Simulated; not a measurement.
# Sb2Pt (Geversite): structure and electronic properties

The task, for Sb2Pt (Geversite): find the equilibrium cell and see whether it has a gap, which orbitals make up the states near it and how charge is shared.

Method: DFT r2SCAN, scalar-relativistic, plane waves, PAW.

### Step 1. The structure to begin with

It takes space group Pa-3 (No. 205, cubic). Conventional cell: a = 6.442 Å, b = 6.442 Å, c = 6.442 Å, α = 90.00°, β = 90.00°, γ = 90.00°. Sb (site symmetry 3) is surrounded by 3 Pt at 2.67 Å and 1 Sb at 2.78 Å. Pt (site symmetry -3) has 6 Sb at 2.67 Å as nearest neighbours.

As a file:

```xyz
12
Lattice="6.4423 0.0000 0.0000 0.0000 6.4423 0.0000 0.0000 0.0000 6.4423" Properties=species:S:1:pos:R:3 pbc="T T T"
Sb    2.4178    2.4178    2.4178
Sb    0.8034    4.0245    5.6389
Sb    5.6389    0.8034    4.0245
Sb    4.0245    5.6389    0.8034
Sb    4.0245    4.0245    4.0245
Sb    5.6389    2.4178    0.8034
Sb    0.8034    5.6389    2.4178
Sb    2.4178    0.8034    5.6389
Pt    0.0000    0.0000    0.0000
Pt    3.2212    0.0000    3.2212
Pt    3.2212    3.2212    0.0000
Pt    0.0000    3.2212    3.2212
```

The structure comes from the Crystallography Open Database.

(A quick probe on a coarse mesh, which set the mesh and smearing, is not shown.)

### Step 3. Relaxing cell and atoms

Input file input.yaml:

```yaml
crystal:
  lattice:
    - [6.4423, 0.0, 0.0]
    - [0.0, 6.4423, 0.0]
    - [0.0, 0.0, 6.4423]
  atoms:
    - { symbol: Sb, position: [0.3753, 0.3753, 0.3753] }
    - { symbol: Sb, position: [0.1247, 0.6247, 0.8753] }
    - { symbol: Sb, position: [0.8753, 0.1247, 0.6247] }
    - { symbol: Sb, position: [0.6247, 0.8753, 0.1247] }
    - { symbol: Sb, position: [0.6247, 0.6247, 0.6247] }
    - { symbol: Sb, position: [0.8753, 0.3753, 0.1247] }
    - { symbol: Sb, position: [0.1247, 0.8753, 0.3753] }
    - { symbol: Sb, position: [0.3753, 0.1247, 0.8753] }
    - { symbol: Pt, position: [0.0, 0.0, 0.0] }
    - { symbol: Pt, position: [0.5, 0.0, 0.5] }
    - { symbol: Pt, position: [0.5, 0.5, 0.0] }
    - { symbol: Pt, position: [0.0, 0.5, 0.5] }
basis:
  ecutwfc: 500
kpoints:
  mp_grid: { grid: [6, 6, 6] }
hamiltonian:
  xc: r2scan
scf:
  occupations: { method: gaussian, width: 0.01 }
output:
  forces: true
  stress: true
  eigenvalues: true
relax:
  adjacent_minimum: "off"
  f_tol: 0.005
  max_steps: 80
  cell: { stress_tol: 0.05 }
```

Command:

```bash
$ dft run input.yaml --threads 8 --pin off --max-ram 22528MiB --backend cpu --events-out ev --progress --plain --runs-dir out
```

Further runs follow: second relaxation; electronic structure at the relaxed geometry.

What does the calculation give? Wanted: relaxed cell; volume; formation energy; gap; states at the Fermi level.

The runs gave:

| quantity | value |
| --- | --- |
| relaxed cell | a = 6.505 Å, b = 6.505 Å, c = 6.505 Å, α = 90.00°, β = 90.00°, γ = 90.00° |
| space group (0.01 Å) | Pa-3 (No. 205) |
| volume | 22.93 Å³/atom |
| formation energy (elements from runs with the same settings, not shown) | -0.53 eV/atom |
| gap | none (metal) |
| states at the Fermi level | 0.00 per eV per cell |

In words: The relaxed volume is 2.9 % larger than at the start. It comes out metallic. Of the projected weight within 0.25 eV of the Fermi level, the largest part is Sb 5p (66 %) and Pt 5d (21 %). Against the measured gap of Sb2Pt, 0.11 eV (a printed reference work, data compilation), the calculated 0.00 eV is off by -0.11 eV. It is a Kohn-Sham gap, without spin-orbit coupling. Spin-orbit coupling is left out, which matters for the bands of Pt, Sb.

Counted by bands, a gap of 0.03 eV stays open on the mesh in 2 runs that read as metallic: the smearing reaches across it.

**Sources of the measured values.**

A printed reference work, data compilation reports, for a bulk crystal of Sb2Pt: band gap 0.11 eV.

Wall time of the runs with 12 atoms in the input: r2SCAN single point (2 runs), 6 to 50 s each; r2SCAN cell relaxation (2 runs), 47 to 68 s each. They ran on 8 threads (processor not recorded). The times give a sense of scale, and aren't a controlled comparison. The program was a development build.
